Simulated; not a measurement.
# Ga: LAPW beside PAW

Aim: solve Ga at one geometry with full-potential LAPW, frozen-core PAW and all-electron PAW on datasets made for the crystal, and see where they agree.

Method: DFT PBEsol, scalar-relativistic.

**1. Starting point**

The structure is orthorhombic, space group Cmce (No. 64). The conventional cell has a = 4.511 Å, b = 7.645 Å, c = 4.517 Å, α = 90.00°, β = 90.00°, γ = 90.00°. Ga (site symmetry m) has 7 Ga at 2.44 to 2.79 Å as nearest neighbours.

Coordinates:

```
Ga
1.0
     2.25535   -3.82240    0.00000
     2.25535    3.82240    0.00000
     0.00000    0.00000    4.51670
Ga
4
Direct
  0.15250 0.84750 0.07850
  0.65250 0.34750 0.42150
  0.84750 0.15250 0.92150
  0.34750 0.65250 0.57850
```

Structure: COD 9008562, as refined from experiment and not relaxed.

Atoms are numbered in the order of the input: Ga1, Ga2, Ga3, Ga4.

**2. Full-potential LAPW**

input.yaml reads:

```yaml
crystal:
  lattice:
    - [2.25535, -3.8224, 0.0]
    - [2.25535, 3.8224, 0.0]
    - [0.0, 0.0, 4.5167]
  atoms:
    - { symbol: Ga, position: [0.1525, 0.8475, 0.0785] }
    - { symbol: Ga, position: [0.6525, 0.3475, 0.4215] }
    - { symbol: Ga, position: [0.8475, 0.1525, 0.9215] }
    - { symbol: Ga, position: [0.3475, 0.6525, 0.5785] }
kpoints:
  mp_grid: { grid: [9, 9, 8] }
  band_path:
    path:
      - [0.0, 0.0, 0.0]
      - [-0.5, 0.5, 0.0]
      - [-0.337035342, 0.662964658, 0.0]
      - [0.337035342, 0.337035342, 0.0]
      - [0.0, 0.0, 0.0]
      - [0.0, 0.0, 0.5]
      - [0.337035342, 0.337035342, 0.5]
      - [-0.337035342, 0.662964658, 0.5]
      - [-0.5, 0.5, 0.5]
    npoints: 14
scf:
  occupations: { method: fermi_dirac, width: 0.05 }
hamiltonian:
  xc: pbesol
  pseudopotentials: { kind: all_electron, lapw: { basis_error: 0.001 } }
output:
  forces: true
  stress: true
  eigenvalues: true
  fatbands: true
  populations: true
  dos: { projected: true, de: 0.2, e_range: [-14, 8] }
```

Launch:

```sh
$ dft run input.yaml --threads 1 --pin off --max-ram 6144MiB --backend cpu --events-out ev --progress --plain --runs-dir out
```

**3. Frozen-core PAW**

input.yaml: that of step 2 with these lines changed.

```diff
@@ -28,3 +28,3 @@
   xc: pbesol
-  pseudopotentials: { kind: all_electron, lapw: { basis_error: 0.001 } }
+  pseudopotentials: { kind: paw }
 output:
@@ -33,4 +33,9 @@
   eigenvalues: true
-  fatbands: true
+  efg: { contact_densities: true }
   populations: true
+  bader: true
   dos: { projected: true, de: 0.2, e_range: [-14, 8] }
+  write_density: true
+  write_potential: true
+  elf: true
+  volumetric_format: npy
```

**4. All-electron PAW on datasets made for the crystal**

input.yaml: that of step 3 with these lines changed.

```diff
@@ -23,3 +23,3 @@
       - [-0.5, 0.5, 0.5]
-    npoints: 14
+    npoints: 8
 scf:
@@ -28,3 +28,3 @@
   xc: pbesol
-  pseudopotentials: { kind: paw }
+  pseudopotentials: { kind: all_electron, datasets: crystal }
 output:
@@ -34,8 +34 @@
   efg: { contact_densities: true }
-  populations: true
-  bader: true
-  dos: { projected: true, de: 0.2, e_range: [-14, 8] }
-  write_density: true
-  write_potential: true
-  elf: true
-  volumetric_format: npy
```

(Steps that only read results are left out.)

What does the calculation give? Wanted: pressure; gap; largest force; Bader charges; highest ELF.

The runs gave:

| quantity | value |
| --- | --- |
| pressure | LAPW -1.17, PAW -1.19, crystal datasets -1.17 GPa |
| gap (LAPW) | none |
| largest force | LAPW 0.439, PAW 0.441, crystal datasets 0.439 eV/Å |
| Bader charges (PAW) | Ga1 -0.00 e |
| highest ELF (PAW) | 0.63, 1.28 Å from Ga |

In words: The pressure of -1.2 GPa pushes the cell to shrink, with the atoms held in place. There is no gap at this level; the crystal is a metal here. Ga 4p carries the largest share, 82 %, of the projected states within 0.3 eV of the Fermi level. The projection holds only the free atom's occupied shells (Ga 4s, Ga 4p in this range). The field gradient at Ga1, the largest by crystal datasets, is -5.35 by PAW and -5.38 by crystal datasets (10²¹ V/m²), within 5 %. In pressure, PAW differs from LAPW by -0.03 GPa. The forces differ by at most 2 meV/Å in a component, on a largest force of 0.439 eV/Å. The price, with the outputs that each input asks for: 2.5 min for LAPW against 60 s for PAW, about 2.5 to one.

**Sources of the measured values.**

The phase meant is orthorhombic α-Ga, space group $Cmce$, stable at ambient pressure up to melting near $30\,^\circ\mathrm{C}$. All values come from reference works and serve as general checks, not fine tests.

The density of the solid is given as $5.91\ \mathrm{g\,cm^{-3}}$ [9], and the specific gravity at $20\,^\circ\mathrm{C}$ as $5.91$ [10]. The compressibility, $20\times10^{-13}\ \mathrm{cm^2\,dyn^{-1}}$ [11], corresponds to a bulk modulus of $50$ GPa, somewhat below the usual value of about $57$ GPa.

The cohesive energy is $64.8\ \mathrm{kcal\,mol^{-1}}$ [6]. The atomization enthalpy at $298.15$ K, $273.6\ \mathrm{kJ\,mol^{-1}}$ [5], is higher by between $2$ and $3\ \mathrm{kJ\,mol^{-1}}$ and includes thermal terms. The enthalpy of fusion, $80.12\ \mathrm{kJ\,kg^{-1}}$ [8], tests a model of the liquid as much as one of the crystal.

The Debye temperature is $325$ K [3]. The electronic specific heat coefficient is $0.60$ [3] or, for the normal state, $0.596\ \mathrm{mJ\,mol^{-1}\,K^{-2}}$ [7], the same within rounding. The superconducting transition is put at $1.08$ K [2], $1.083$ K [3] and $1.091$ K [4]; other forms of gallium, such as β-Ga and amorphous films, have transitions several kelvin higher.

Nuclear quadrupole resonance at $4.2$ K gives a $^{69}\mathrm{Ga}$ frequency of $11.3122$ MHz [1], a coupling $e^2Qq$ of $22.5$ MHz [1] and an asymmetry parameter of $17.9\,\%$ [1]. For spin $3/2$ the frequency follows from the other two, so these are not three independent tests. A computed field gradient must first be converted with the nuclear quadrupole moment, and only its magnitude compared.

The Ga $3d$ binding energy from X-ray photoemission is $18.5$ eV [12], on an older energy calibration. It is an electron removal energy, which a Kohn–Sham eigenvalue does not strictly represent.

Relative to a static calculation, zero-point motion lowers the cohesive energy by roughly $3\ \mathrm{kJ\,mol^{-1}}$, thermal expansion lowers the room-temperature density by roughly $1\,\%$, and electron–phonon coupling raises the electronic specific heat above its band value.

Sources

[1] a printed reference work, on nuclear quadrupole resonance data for metal compounds
[2] a printed reference work, on disorder dependence of superconducting transition temperatures
[3] a printed reference work, on magnetic transitions and superconducting properties of elements
[4] a printed reference work, on superconducting critical temperatures of elements and compounds
[5] a printed reference work, on atomization energies and heats of formation in teaching
[6] a printed reference work, on crystal bonding, cohesive energies and elasticity of elements
[7] a printed reference work, on thermodynamics and critical parameters of elemental superconductors
[8] a printed reference work, on heat storage materials for electronics cooling
[9] a printed reference work, on physical properties of inorganic compounds, iron to mercury
[10] a printed reference work, on cast iron grades and physical properties of metals
[11] a printed reference work, on pseudopotential theory of cohesion in simple metals
[12] a printed reference work, on photoelectron spectroscopy chemical shifts of metals and oxides

Timing: 3 timed runs behind this (inputs of 4 atoms) took 47 s to 2.5 min of wall time each, on one thread of Intel Xeon Platinum 8375C (Ice Lake). The hosts were shared with other jobs. The program was a development build.
